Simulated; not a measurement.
# SrO: two normal modes frozen in, part 3 of 3

How does the energy of SrO (Fm-3m, No. 225; 4 atoms in the cell) change over two coordinates at once? A grid of runs gives the map.

DFT PBE, scalar-relativistic, plane waves, PAW.

## (15) Changed: n_extra_bands 16, chi_scale 0.3

Contents of input.yaml:

```yaml
crystal:
  lattice:
    - [0.0, -2.5975079636, -2.5975079636]
    - [-2.5975079636, 0.0, -2.5975079636]
    - [2.5975079636, 2.5975079636, -5.1950159271]
  atoms:
    - { symbol: Sr, position: [0.0027239831, -0.0081719493, 0.0027239831] }
    - { symbol: Sr, position: [0.5027239831, 0.4918280507, 0.5027239831] }
    - { symbol: O, position: [0.7027856297, 0.8363883628, 0.7350818565] }
    - { symbol: O, position: [0.2673780807, 0.2531205062, 0.2350818538] }
basis:
  ecutwfc: 520.0
kpoints:
  mp_grid: { grid: [9, 9, 8] }
hamiltonian:
  xc: pbe
scf:
  occupations: { method: gaussian, width: 0.05 }
  n_extra_bands: 16
  initial_density: { chi_scale: 0.3 }
output:
  forces: true
  eigenvalues: true
  stress: true
```

The run is started by

```bash
dft run input.yaml --threads 1 --pin off --max-ram 2048MiB --backend cpu --events-out ev --progress --plain --runs-dir out
```

Log:

```text
Warning: RAYON_NUM_THREADS=1 ignored (pool sized by the plan → 1); use --threads N
scf.n_extra_bands = 16 over 16 filled bands (N_el = 32.0): the run solves 32 bands
Engine: dft, aarch64-unknown-linux-gnu
Pseudopotentials: kind: paw
Pseudopotential: Sr, paw, valence charge 10, recommended cutoff 420 eV (normal), Sr.paw
Pseudopotential: O, paw, valence charge 6, recommended cutoff 420 eV (normal), O.paw
Functional definition: PBE
  parameter kappa = 0.804
  parameter beta = 0.06672455060314922
  exchange = pbe_x(kappa = kappa, mu = beta*pi^2/3)
  correlation = pbe_c(beta = beta)
Crystal: 4 atoms, lattice volume = 70.102 Å³
Basis set: ecut = 520 eV, 1901 PW (Γ), exchange–correlation on 60×60×96 points (8 copies of the dense FFT grid, shifted against one another)
Bands: 32, of which v1, the nominal top of the filled ones, is band 16 counted from 1 (15 counted from 0)
Symmetry: 1 space group operations
Space group: P1 (ITA 1), of the structure as read, at distance tolerance 4.1e-5 Å
k-points: 325 of 648 (time reversal used)
Non-local potential: Sr, projectors of the file, l = 0: 3, l = 1: 2, l = 2: 2
Non-local potential: O, projectors of the file, l = 0: 2, l = 1: 2, l = 2: 1
PAW form: soft (Blöchl's): semilocal exchange-correlation on the pseudo side does not see the compensation charge
PAW one-centre angular grid: Sr, 110 points (default); XC on 64 Gauss nodes
PAW one-centre angular grid: O, 110 points (default); XC on 64 Gauss nodes
Initial density: superposition of atomic densities (chi_scale 0.3, normalization cell, long waves kept (reshape's long-wave potential 0.00 eV rms))
Initial wavefunctions: pseudopotential atomic-orbital guess
Functional: x = pbe(κ = 0.804, μ = 0.2195149727645171), c = pbe(β = 0.06672455060314922)
SCF iter   1: F=—  HF=-8290.587335 eV  |F-HF|=—  |Δ(HF+E_count)|=         —  Δρ=5.88e-1  dr2=3.20e2  ethr=3.10e-3  ⟨swp⟩=9.1  Hψ=70294  notcnv=0  defer=1063
preconditioner: auto → Kerker (q_TF=auto, 2.394 Å⁻¹)  [metal: Δε(μ)=0.012 eV  Ē_g=9.727 eV  σ=0.050 eV  W_gap=0.14  n_scr=16 (ndim 8)  ℏωp=17.7 eV  f_vac=0.000  D(μ)=1.60/eV (n_scr^D=8)]
SCF iter   2: F=—  HF=-8233.536196 eV  |F-HF|=—  |Δ(HF+E_count)|=    5.71e1  Δρ=2.03e-1  dr2=1.93e1  ethr=3.10e-3  ⟨swp⟩=6.0  Hψ=31049  notcnv=0  defer=3134
preconditioner: auto → none  [insulator: Δε(μ)=5.698 eV  Ē_g=20.408 eV  σ=0.050 eV  W_gap=1.00  n_scr=16 (ndim 8)  ℏωp=23.5 eV  f_vac=0.000  D(μ)=0.00/eV (n_scr^D=0)  ε∞_Penn≈2.3]
SCF iter   3: F=—  HF=-8229.127285 eV  |F-HF|=—  |Δ(HF+E_count)|=    4.41e0  Δρ=4.66e-2  dr2=1.21e0  ethr=3.10e-3  ⟨swp⟩=3.5  Hψ=22818  notcnv=0  defer=3414
SCF iter   4: F=—  HF=-8229.067353 eV  |F-HF|=—  |Δ(HF+E_count)|=   5.99e-2  Δρ=7.70e-3  dr2=3.25e-2  ethr=3.10e-3  ⟨swp⟩=2.1  Hψ=13213  notcnv=0  defer=3409
SCF iter   5: F=—  HF=-8229.111483 eV  |F-HF|=—  |Δ(HF+E_count)|=   4.41e-2  Δρ=1.10e-3  dr2=1.39e-3  ethr=1.01e-4  ⟨swp⟩=2.9  Hψ=14700  notcnv=0  defer=3409
SCF iter   6: F=—  HF=-8229.111609 eV  |F-HF|=—  |Δ(HF+E_count)|=   1.25e-4  Δρ=3.76e-4  dr2=1.62e-4  ethr=4.33e-6  ⟨swp⟩=2.1  Hψ=9344  notcnv=0  defer=3409
SCF iter   7: F=—  HF=-8229.111601 eV  |F-HF|=—  |Δ(HF+E_count)|=   7.59e-6  Δρ=1.71e-4  dr2=3.02e-5  ethr=5.08e-7  ⟨swp⟩=2.0  Hψ=10794  notcnv=0  defer=3409
SCF iter   8: F=—  HF=-8229.111589 eV  |F-HF|=—  |Δ(HF+E_count)|=   1.21e-5  Δρ=3.95e-5  dr2=1.97e-6  ethr=9.45e-8  ⟨swp⟩=2.1  Hψ=12434  notcnv=0  defer=3409
SCF iter   9: F=—  HF=-8229.111589 eV  |F-HF|=—  |Δ(HF+E_count)|=   2.44e-7  Δρ=1.17e-5  dr2=1.14e-7  ethr=6.16e-9  ⟨swp⟩=2.6  Hψ=10448  notcnv=0  defer=3409
SCF iter  10: F=-8229.111589 eV  HF=-8229.111589 eV  |F-HF|=3.05e-8  |Δ(HF+E_count)|=   1.10e-8  Δρ=3.70e-6  dr2=3.56e-8  ethr=3.13e-10  ⟨swp⟩=14.4  Hψ=79515  notcnv=0
SCF 1 converged in 10 iterations: F = -8229.111589 eV  dr2 = 3.56e-8
SCF converged after 10 iterations
Free energy (F): -8229.111589 eV
Harris-Foulkes:  -8229.111589 eV  (|F-HF|=3.05e-8)
Internal energy: -8229.111589 eV  (E = F + TS)
E sigma→0 (E₀):  -8229.111589 eV
Fermi energy:    9.273948 eV
--- Per-component energies (eV) ---
  E_band       = -127.736806
  E_kinetic    = 845.042111
  E_local      = -1769.370617  (includes V_loc(G=0)·N_el)
  E_nonlocal   = 500.536026
  E_hartree    = 482.873259
  E_xc         = -498.425576
  E_vxc        = -517.899069  (∫ρ·V_xc dr)
  E_paw        = -5704.713049  (= ΣΔE_a)
  E_vpaw       = -151.793801  (= ΣTr[D̂ρ^β])
  E_aug_tail   = 0.001471  (compensation charges beyond the density's cutoff)
  E_ewald      = -2085.055214
  E_smearing   = -0.000000  (= −TS)
  E_closure    = -0.000000  (closes the sum)
  Σ components = -8229.111589   (vs F -8229.111589, Δ=0.00e0)
--- Forces (eV/Å), atoms counted from 1 ---
  atom   1  Sr    -0.10734363    -0.00029495    -0.01041615
  atom   2  Sr    -0.88099423    -0.04606952     0.02682418
  atom   3  O      1.06542271    -0.27757128     0.07350558
  atom   4  O     -0.07701916     0.32393092    -0.08991572
  max |Σ_I F_I| component: 6.57e-5 eV/Å
--- Stress (GPa, compression-positive) ---
        4.288929       0.355239      -0.147018
        0.355239       0.404042      -0.034810
       -0.147018      -0.034810      -0.193163
  P = ⅓ Tr σ = 1.4999 GPa (14.999 kbar)
--- Band table (eV; the first three rows and the last of 325) ---
  k-point 0: bands = ["-24.7778", "-24.6521", "-8.9558", "-7.5456", "-6.5557", "-6.5355", "-6.4519", "-6.4446", "-6.3661", "-5.2218", "5.5140", "6.5256", "6.5639", "7.5129", "7.5188", "7.5559", "11.3348", "13.5857", "13.8828", "13.9252", "14.1678", "15.5737", "15.8311", "16.1855", "16.4960", "16.5673", "19.0941", "19.4675", "19.8874", "21.8926", "22.9251", "22.9677"]
  k-point 1: bands = ["-24.7733", "-24.6568", "-8.9189", "-7.6409", "-6.5538", "-6.5329", "-6.4718", "-6.4484", "-6.2631", "-5.2471", "5.5692", "6.5574", "6.5970", "7.3791", "7.4743", "7.5305", "11.5134", "13.5914", "13.8402", "13.9816", "14.1667", "15.4015", "15.9047", "16.1909", "16.3829", "16.5063", "18.9029", "19.2437", "20.1430", "22.0990", "23.3246", "23.3487"]
  k-point 2: bands = ["-24.7606", "-24.6699", "-8.8112", "-7.8641", "-6.5489", "-6.5258", "-6.4865", "-6.4566", "-6.0620", "-5.3219", "5.7306", "6.6492", "6.6920", "7.0757", "7.3557", "7.4184", "11.9865", "13.5599", "13.7469", "14.1637", "14.2124", "14.9861", "15.8699", "15.9003", "16.3236", "16.6476", "18.4734", "18.7589", "20.8485", "22.6235", "24.2903", "24.3128"]
  k-point 324: bands = ["-24.6460", "-24.6218", "-8.5953", "-8.3514", "-6.9629", "-6.8684", "-6.8013", "-6.6687", "-5.8283", "-5.5933", "6.1796", "6.4850", "6.7356", "6.9037", "7.0854", "7.1416", "12.5504", "13.2240", "14.5939", "14.9691", "16.0572", "16.4122", "17.1657", "17.5691", "18.4329", "18.7441", "19.7368", "20.0914", "20.7650", "21.1424", "23.2533", "23.5630"]
```

Wall time 2 min (1 thread of Arm Neoverse V1, shared host); peak memory 1 GiB.

```csv
run,ending,energy change,pressure (GPa),gap (eV),force (eV/Å),cycles,time
step 14,converged,0,1.5,3.44,1.10,6,52 s
variant,converged,0.0 meV/atom,1.5,3.44,1.10,10,2 min
```

The changed band count and start doesn't alter the result here (within 0.5 meV/atom). Cost: 10 SCF cycles against 6, 2 min against 52 s.

## (16) Point (−0.077 Å, 0.000 Å)

Contents of input.yaml:

```yaml
crystal:
  lattice:
    - [0.0, -2.5975079636, -2.5975079636]
    - [-2.5975079636, 0.0, -2.5975079636]
    - [2.5975079636, 2.5975079636, -5.1950159271]
  atoms:
    - { symbol: Sr, position: [0.0013619915, -0.0040859746, 0.0013619915] }
    - { symbol: Sr, position: [0.5013619915, 0.4959140254, 0.5013619915] }
    - { symbol: O, position: [0.7425409276, 0.7723772172, 0.7425409276] }
    - { symbol: O, position: [0.2425409276, 0.2723772172, 0.2425409276] }
basis:
  ecutwfc: 520.0
kpoints:
  mp_grid: { grid: [9, 9, 8] }
hamiltonian:
  xc: pbe
scf:
  occupations: { method: gaussian, width: 0.05 }
output:
  forces: true
  stress: true
  eigenvalues: true
```

The run is started by

```bash
dft run input.yaml --threads 1 --pin off --max-ram 2048MiB --backend cpu --events-out ev --progress --plain --runs-dir out
```

Log, shortened:

```text
[...]
SCF converged after 7 iterations
Free energy (F): -8229.253161 eV
[...]
E sigma→0 (E₀):  -8229.253161 eV
Fermi energy:    9.285147 eV
[...]
--- Forces (eV/Å), atoms counted from 1 ---
  atom   1  Sr    -0.17580095     0.00000014    -0.00000028
  atom   2  Sr    -0.17580095     0.00000014    -0.00000028
  atom   3  O      0.17579987     0.00000001    -0.00000000
  atom   4  O      0.17579987     0.00000001    -0.00000000
[...]
--- Stress (GPa, compression-positive) ---
        0.725258      -0.000004      -0.000008
       -0.000004      -0.071841      -0.000001
       -0.000008      -0.000001      -0.071846
  P = ⅓ Tr σ = 0.1939 GPa (1.939 kbar)
--- Band table (eV; the first three rows and the last of 325) ---
  k-point 0: bands = ["-24.8069", "-24.6857", "-8.8854", "-7.4471", "-6.5557", "-6.5537", "-6.4767", "-6.4767", "-6.4546", "-5.3230", "5.5199", "6.5489", "6.5556", "7.5817", "7.5817", "7.5858", "11.3895", "13.7987", "13.8282", "13.8282"]
[...]
```

Wall time 54 s (1 thread of Arm Neoverse V1, shared host); peak memory 0.78 GiB.

On the map this point reads 0.016 eV.

## (17) A run with other settings

input.yaml, as its differences from that of step 16:

```diff
@@ -12,2 +12,3 @@
   ecutwfc: 520.0
+  ecutrho_ratio: 1
 kpoints:
@@ -18,5 +19,6 @@
   occupations: { method: gaussian, width: 0.05 }
+  max_iter: 60
 output:
   forces: true
+  eigenvalues: true
   stress: true
-  eigenvalues: true
```

The run is started by

```bash
dft run input.yaml --threads 1 --pin off --max-ram 2048MiB --backend cpu --events-out ev --progress --plain --runs-dir out
```

Log, shortened:

```text
Warning: basis.ecutrho_ratio = 1 (ecutrho = 520 eV) is below the records' recommended 1680 eV
Warning: crystal.symmetry: narrowed to the stabiliser of the k-point mesh — unitary ops 4 → 2; excluded 2 operations that carry a point of the 9×9×8 mesh (shift [0, 0, 0]) off the mesh (the run samples exactly the mesh kpoints.mp_grid names, as under crystal.symmetry.detect: false, and [...]
settings of this run that can trade accuracy for cost: basis.ecutrho_ratio < 4. Do not mix this run's numbers with those of runs without the same settings; the input reference describes each key
[...]
Warning: RAYON_NUM_THREADS=1 ignored (pool sized by the plan → 1); use --threads N
[...]
  atom   4  O      0.16843251    -0.00023427    -0.00001174
[...]
--- Stress (GPa, compression-positive) ---
        3.812990       0.000145      -0.000062
        0.000145       3.030714      -0.000162
       -0.000062      -0.000162       3.030909
  P = ⅓ Tr σ = 3.2915 GPa (32.915 kbar)
--- Band table (eV; the first three rows and the last of 325) ---
  k-point 0: bands = ["-24.7995", "-24.6790", "-8.8241", "-7.3338", "-6.5533", "-6.5517", "-6.4750", "-6.4750", "-6.4495", "-5.2595", "5.5618", "6.5770", "6.5836", "7.6065", "7.6065", "7.6108", "11.4899", "13.8323", "13.8619", "13.8619"]
[...]
settings of this run that can trade accuracy for cost: basis.ecutrho_ratio < 4. Do not mix this run's numbers with those of runs without the same settings; the input reference describes each key
```

Run time: 42 s. Hardware: 1 thread of Arm Neoverse V1, shared host; peak memory 0.75 GiB.

## (18) Checking the result

The program finished normally, with warnings (cutoff below recommended, symmetry narrowed by mesh). Its log warns: «basis.ecutrho_ratio = 1 (ecutrho = 520 eV) is below the records' recommended 1680 eV»

Look at the input: basis.ecutrho_ratio is 1. The grid or cutoff for the density and potential is too coarse for the wavefunction basis: a density holds Fourier components up to twice the waves' wavevector.

The way back: delete basis.ecutrho_ratio (the default then holds).

```csv
run,ending,energy change,pressure (GPa),gap (eV),force (eV/Å),cycles,time
step 16,converged,0,0.2,3.40,0.18,7,54 s
altered,converged,-139.0 meV/atom,3.3,3.44,0.17,6,42 s
```

Changing the numerical grids moves the energy by -139.0 meV/atom, and the pressure goes from 0.2 to 3.3 GPa and the gap on the mesh goes from 3.40 to 3.44 eV. The log warns that the cutoff is under what these potentials recommend, so the shift holds truncation error.

## (19) Grid point (−0.077 Å, −0.139 Å)

input.yaml, as its differences from that of step 16:

```diff
@@ -8,4 +8,4 @@
     - { symbol: Sr, position: [0.5013619915, 0.4959140254, 0.5013619915] }
-    - { symbol: O, position: [0.7425409276, 0.7723772172, 0.7425409276] }
-    - { symbol: O, position: [0.2425409276, 0.2723772172, 0.2425409276] }
+    - { symbol: O, position: [0.7102447021, 0.8140111456, 0.7425409289] }
+    - { symbol: O, position: [0.2748371531, 0.2307432889, 0.2425409262] }
 basis:
```

The run is started by

```bash
dft run input.yaml --threads 1 --pin off --max-ram 2048MiB --backend cpu --events-out ev --progress --plain --runs-dir out
```

Log, shortened:

```text
[...]
SCF converged after 7 iterations
Free energy (F): -8229.174470 eV
[...]
E sigma→0 (E₀):  -8229.174470 eV
Fermi energy:    9.299505 eV
[...]
--- Forces (eV/Å), atoms counted from 1 ---
  atom   1  Sr    -0.02802741    -0.00191238    -0.00407553
  atom   2  Sr    -0.39242569    -0.02073684     0.01238380
  atom   3  O      0.67540501    -0.30827360     0.08449293
  atom   4  O     -0.25496611     0.33092280    -0.09280207
[...]
--- Stress (GPa, compression-positive) ---
        1.898429       0.334547      -0.147306
        0.334547       0.586040      -0.026026
       -0.147306      -0.026026      -0.034393
  P = ⅓ Tr σ = 0.8167 GPa (8.167 kbar)
--- Band table (eV; the first three rows and the last of 325) ---
  k-point 0: bands = ["-24.7949", "-24.6725", "-8.9191", "-7.4591", "-6.5636", "-6.5544", "-6.4714", "-6.4608", "-6.4437", "-5.2537", "5.5117", "6.5340", "6.5511", "7.5797", "7.5861", "7.6114", "11.3514", "13.5714", "13.8196", "13.8252"]
[...]
```

It took 54 s on 1 thread of Arm Neoverse V1, shared host; peak memory 0.78 GiB.

That is 0.094 eV from the zero.

## (20) Changing settings: scf.algorithm direct_min, mixing.algorithm anderson, mixing.beta 0.2

input.yaml, as its differences from that of step 19:

```diff
@@ -18,5 +18,7 @@
   occupations: { method: gaussian, width: 0.05 }
+  algorithm: direct_min
+  mixing: { algorithm: anderson, beta: 0.2 }
 output:
   forces: true
+  eigenvalues: true
   stress: true
-  eigenvalues: true
```

The run is started by

```bash
dft run input.yaml --threads 1 --pin off --max-ram 2048MiB --backend cpu --events-out ev --progress --plain --runs-dir out
```

Log, shortened:

```text
Warning: RAYON_NUM_THREADS=1 ignored (pool sized by the plan → 1); use --threads N
[...]
Pseudopotentials: kind: paw
Pseudopotential: Sr, paw, valence charge 10, recommended cutoff 420 eV (normal), Sr.paw
Pseudopotential: O, paw, valence charge 6, recommended cutoff 420 eV (normal), O.paw
Functional definition: PBE
[...]
Crystal: 4 atoms, lattice volume = 70.102 Å³
[...]
--- Stress (GPa, compression-positive) ---
        1.898627       0.334549      -0.147299
        0.334549       0.586213      -0.026041
       -0.147299      -0.026041      -0.034204
  P = ⅓ Tr σ = 0.8169 GPa (8.169 kbar)
--- Band table (eV; the first three rows and the last of 325) ---
  k-point 0: bands = ["-24.7950", "-24.6725", "-8.9191", "-7.4590", "-6.5636", "-6.5545", "-6.4714", "-6.4608", "-6.4437", "-5.2537", "5.5117", "6.5340", "6.5512", "7.5797", "7.5862", "7.6115", "11.3514", "13.5714", "13.8196", "13.8252"]
[...]
```

It took 2.1 min on 1 thread of Arm Neoverse V1, shared host; peak memory 1.3 GiB.

```csv
run,ending,energy change,pressure (GPa),gap (eV),force (eV/Å),cycles,time
step 19,converged,0,0.8,3.38,0.75,7,54 s
variant,converged,0.0 meV/atom,0.8,3.38,0.75,5,2.1 min
```

The changed solver and mixing doesn't alter the result here (within 0.5 meV/atom). Cost: 5 SCF cycles against 7, 2.1 min against 54 s.

## (21) All points together

9 points were computed, 16 more follow by symmetry. Energies in eV, from the relaxed high-symmetry cell:

```csv
"amplitude of mode 10 (257 cm⁻¹), largest displacement (Å) ↓, amplitude of mode 6 (190 cm⁻¹), largest displacement (Å) →",−0.155,−0.077,0.000,0.077,0.155
0.278,0.430,0.337,0.309,0.337,0.430
0.139,0.157,0.094,0.076,0.094,0.157
0.000,0.069,0.016,0.000,0.016,0.069
−0.139,0.157,0.094,0.076,0.094,0.157
−0.278,0.430,0.337,0.309,0.337,0.430
```

On the same grid, band gap on the k-mesh (eV):

| amplitude of mode 10 (257 cm⁻¹), largest displacement (Å) ↓, amplitude of mode 6 (190 cm⁻¹), largest displacement (Å) → | −0.155 | −0.077 | 0.000 | 0.077 | 0.155 |
| --- | --- | --- | --- | --- | --- |
| 0.278 | 3.359 | 3.300 | 3.279 | 3.300 | 3.359 |
| 0.139 | 3.437 | 3.377 | 3.355 | 3.377 | 3.437 |
| 0.000 | 3.458 | 3.399 | 3.379 | 3.399 | 3.458 |
| −0.139 | 3.437 | 3.377 | 3.355 | 3.377 | 3.437 |
| −0.278 | 3.359 | 3.300 | 3.279 | 3.300 | 3.359 |

## (22) Summary of results

The summary covers parts 1 to 3. Changes of volume or cell count from the first structure of part 1.

```
                                                           quantity                                                                                    value
                                        relaxed cell (conventional)                a = 5.195 Å, b = 5.195 Å, c = 5.195 Å, α = 90.00°, β = 90.00°, γ = 90.00°
                                               space group (0.01 Å)                                                                          Fm-3m (No. 225)
                                                             volume                                                                            17.53 Å³/atom
                                                       lowest point                                                             (0.000 Å, 0.000 Å), 0.000 eV
                                             highest computed point                                          (−0.155 Å, −0.278 Å), 0.430 eV above the lowest
                                                              modes                                                                    12 from 0 to 413 cm⁻¹
                                        band gap on the k-mesh (eV)  3.279 at (0.000 Å, −0.278 Å) to 3.458 at (−0.155 Å, 0.000 Å); 3.379 at the lowest point
                                                time for all points                                                         6.8 min on 1 thread, shared host
                  step 9, run with accuracy medium (against step 8)                                                                             0.0 meV/atom
                step 13, run with ecutwfc 36.7 Ry (against step 12)                                                                             0.0 meV/atom
step 15, run with n_extra_bands 16, chi_scale 0.3 (against step 14)                                                                             0.0 meV/atom
                step 17, run with ecutrho_ratio 1 (against step 16)                                              converged, 6 SCF cycles; not a sound result
```

What this shows: Relaxation raised the volume by 3.3 %. PBE usually gives cells somewhat too large. Against the measured lattice constant a of SrO, 5.1602 Å (298.15 K; a printed reference work, data compilation), the calculated 5.195 Å is off by +0.7 %. That is the cell relaxed with PBE, without thermal expansion or zero-point motion. No mode of this cell is imaginary beyond 10 cm⁻¹; other wave vectors were not probed. The lowest computed point is at (0.000 Å, 0.000 Å), which is the relaxed high-symmetry cell itself. The grid shows no other well, apart from its symmetry copies. The highest computed point, (−0.155 Å, −0.278 Å), lies 0.430 eV above the lowest. Round the minimum the two coordinates are nearly uncoupled.

These are semilocal Kohn-Sham gaps, which aren't the measured quantity. Such gaps usually fall short of the measured ones.
